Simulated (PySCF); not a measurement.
# One shape, several levels: doublet C2H2O+

Aim: a comparison of 4 runs (UB3LYP/6-31G*, U-wB97M-V/aug-cc-pVDZ, UM06-2X/aug-cc-pVDZ, USCS-MP2/aug-cc-pVDZ) of doublet C2H2O+. 

The calculation is run with PySCF 2.14.0.

4 further runs of the same task are left out: 2 that didn't finish, 2 set aside as unsound or not needed.

**What is known from experiment.**

Microwave spectroscopy of gaseous ketene gives, as compiled rm(ρ) parameters, C=C = 1.3140 ± 0.0062 Å, C=O = 1.1600 ± 0.0058 Å, C–H = 1.0740 ± 0.0019 Å and an H–C–H angle of 121.58 ± 0.29° [1]. The corresponding substitution (rs) values are C–H = 1.0825 ± 0.0015 Å and H–C–H = 122.56 ± 0.01° [1]. The two sets differ by 0.0085 Å and 0.98°, more than their quoted uncertainties, because the two conventions treat zero-point vibration differently. The compiled gas-phase dipole moment is 1.42 D [2], also given as 1.422 D [3].

In an argon matrix at 4 K, infrared spectra of the products of 2-cyclopentenone pyrolysis at 1300 K show the ν₂ band, the antisymmetric C=C=O stretch, at 2142 cm⁻¹, close to the band of carbon monoxide, and a weaker ketene band at 1380 cm⁻¹ [7]; the position of the latter suits the CH₂ scissoring mode. For CH₂C¹⁸O, formed in a co-deposited C₂H₂ + ¹⁸O₂ + H ice at 10 K, reflection–absorption infrared spectroscopy places ν₂ at 2106 cm⁻¹ [6]. The difference of 36 cm⁻¹ combines the isotopic redshift with the change of surroundings, so it is not a pure isotope shift. These are anharmonic fundamentals; a harmonic calculation should place ν₂ higher by a few tens of cm⁻¹.

The compiled enthalpy of combustion of the gas to CO₂ and liquid water is −1025.4 kJ/mol [4], with the same figure given for 298.15 K [5]. Combined with the standard formation enthalpies of the products, it implies a formation enthalpy of roughly −47 kJ/mol for gaseous ketene. The compiled formation enthalpies are more negative: −14.6 kcal/mol at 298.15 K [8], equivalent to the −61.1 kJ/mol given at 298 K [9], and −57.99 kJ/mol at 0 K [9]. These are old values, too negative by roughly 13 kJ/mol against modern evaluations, and are unsuitable as benchmarks.

Sources

[1] a printed reference work, on structures of free polyatomic molecules
[2] a printed reference work, on gas-phase electric dipole moments of small molecules
[3] a printed reference work, on electric dipole moments of small molecules
[4] a printed reference work, on combustion and vaporisation enthalpies of simple compounds
[5] a printed reference work, on standard thermochemical data of inorganic and organic substances
[6] "Formation of complex molecules in translucent clouds: Acetaldehyde, vinyl alcohol, ketene, and ethanol via nonenergetic processing of C2H2 ice" (2020, arXiv:2002.06971)
[7] "Thermal Decomposition of 2-Cyclopentenone" (2024, doi:10.1021/acs.jpca.4c05532)
[8] a printed reference work, on thermochemical properties of small carbon compounds
[9] a printed reference work, on gas-phase heats of formation of small molecules

The runs below aren't set against these values.

## (1) The system as given

C2H2O+ has 5 atoms, charge +1, and is taken as a doublet. As SMILES of the parent species, `C=C=O`. The coordinates come from a PBE0-D4/def2-TZVP relaxation. That shape belongs to the parent species and isn't relaxed for this state.

Bond lengths: C1–C2 1.307 Å, C2–O3 1.156 Å, C1–H4 1.080 Å, C1–H5 1.080 Å. Angles: C1–C2–O3 180.0°, C2–C1–H4 119.5°, C2–C1–H5 119.5°, H4–C1–H5 121.1°.

## (2) A single-point energy at UB3LYP/6-31G(d) (spherical functions) (run 1)

File job.py:

```python
from pyscf import gto, dft

mol = gto.M(
    atom=[
    ('C', (-0.361800, 0.279000, -0.270700)),
    ('C', (0.535300, -0.429800, 0.362500)),
    ('O', (1.329000, -1.057000, 0.922700)),
    ('H', (-1.204100, -0.217300, -0.729100)),
    ('H', (-0.248500, 1.351400, -0.326800)),
],
    basis='6-31g*',
    verbose=3,
    charge=1,
    max_memory=1860,
    spin=1,
)

mf = dft.UKS(mol)
mf.xc = 'b3lyp'
mf.conv_tol = 1e-10
mf.grids.level = 5
mf.kernel()
if not mf.converged:
    mf = mf.newton().run(mf.mo_coeff, mf.mo_occ)

energy = mf.e_tot
print(f'total energy: {energy:.8f} hartree')
```

Run with:

```bash
$ OMP_NUM_THREADS=1 python job.py
```

What it wrote:

```text
WARN: HOMO -0.27706711523659 >= LUMO -0.277067115236591

converged SCF energy = -152.243194539206  <S^2> = 0.75876996  2S+1 = 2.0087508
total energy: -152.24319454 hartree
```

Wall time 11 s (1 thread of Arm Neoverse V1, shared host); peak memory 0.28 GiB.

## (3) A single-point energy at U-wB97M-V/aug-cc-pVDZ (run 2)

File input.py:

```python
from pyscf import gto, dft

system = gto.M(
    atom=[
    ('C', (-0.361800, 0.279000, -0.270700)),
    ('C', (0.535300, -0.429800, 0.362500)),
    ('O', (1.329000, -1.057000, 0.922700)),
    ('H', (-1.204100, -0.217300, -0.729100)),
    ('H', (-0.248500, 1.351400, -0.326800)),
],
    charge=1,
    basis='aug-cc-pvdz',
    max_memory=1860,
    verbose=3,
    spin=1,
)

mf = dft.UKS(system)
mf.xc = 'wb97m-v'
mf.nlcgrids.level = 1
mf.grids.level = 5
mf.conv_tol = 1e-10
mf.kernel()
if not mf.converged:
    mf = mf.newton().run(mf.mo_coeff, mf.mo_occ)

e_tot = mf.e_tot
print('E = %.10f Eh' % e_tot)
```

Run with:

```bash
$ OMP_NUM_THREADS=1 python input.py
```

What it wrote:

```text
converged SCF energy = -152.209169215515  <S^2> = 0.76016568  2S+1 = 2.01014
E = -152.2091692155 Eh
```

Run time: 91 s. Hardware: 1 thread of Arm Neoverse V1, shared host; peak memory 0.49 GiB.

Run 3 isn't shown in full; the table further down has it.

## (4) The energy at USCS-MP2/aug-cc-pVDZ (run 4)

File run.py:

```python
from pyscf import gto, scf, mp

mol = gto.M(
    atom='''
C   -0.361800   0.279000  -0.270700
C    0.535300  -0.429800   0.362500
O    1.329000  -1.057000   0.922700
H   -1.204100  -0.217300  -0.729100
H   -0.248500   1.351400  -0.326800
''',
    spin=1,
    basis='aug-cc-pvdz',
    max_memory=1860,
    charge=1,
    verbose=3,
)

hf = scf.UHF(mol)
hf.conv_tol = 1e-10
hf.kernel()
if not hf.converged:
    hf = hf.newton().run(hf.mo_coeff, hf.mo_occ)

pt = mp.MP2(hf, frozen=3).run()
e_tot = hf.e_tot + 1.2 * pt.e_corr_os + pt.e_corr_ss / 3
print('Final energy', e_tot)
```

Run with:

```bash
$ OMP_NUM_THREADS=1 python run.py
```

What it wrote:

```text
converged SCF energy = -151.433851635372  <S^2> = 0.83497865  2S+1 = 2.0832462
E(UMP2) = -151.844846714326  E_corr = -0.410995078954669
E(SCS-UMP2) = -151.833176141967  E_corr = -0.399324506595781
Final energy -151.83317614196753
```

Wall time 3.3 s (1 thread of Arm Neoverse V1, shared host); peak memory 0.2 GiB.

## (5) Overview of the runs

```
run                                level  nlc grid  integration grid  energy (Eh)  HOMO energy (eV)  LUMO energy (eV)   ⟨S²⟩  wall time
  1  UB3LYP/6-31G* (spherical functions)         –                 5  -152.243195            -16.33            -12.63  0.759       11 s
  2                U-wB97M-V/aug-cc-pVDZ         1                 5  -152.209169            -18.73            -10.11  0.760       91 s
  3                  UM06-2X/aug-cc-pVDZ         –                 5  -152.198658            -17.77            -11.18  0.763       58 s
  4                 USCS-MP2/aug-cc-pVDZ         –                 –  -151.833176            -20.37             -7.31  0.835      3.3 s
```

## (6) What came out

| quantity | value |
| --- | --- |
| run 4: total energy | -151.83318 Eh |
| run 4: HOMO energy (Hartree–Fock orbitals) (highest over α and β) | -20.37 eV |
| run 4: LUMO energy (Hartree–Fock orbitals) (lowest over α and β) | -7.31 eV |
| run 4: correlation energy (3 core orbitals frozen) | -399.3 mEh |
| run 4: ⟨S²⟩ of the reference determinant | 0.835 |

**Reading.** Totals of different functionals can't be ranked against each other. All runs together took 2.7 min, the longest 91 s.
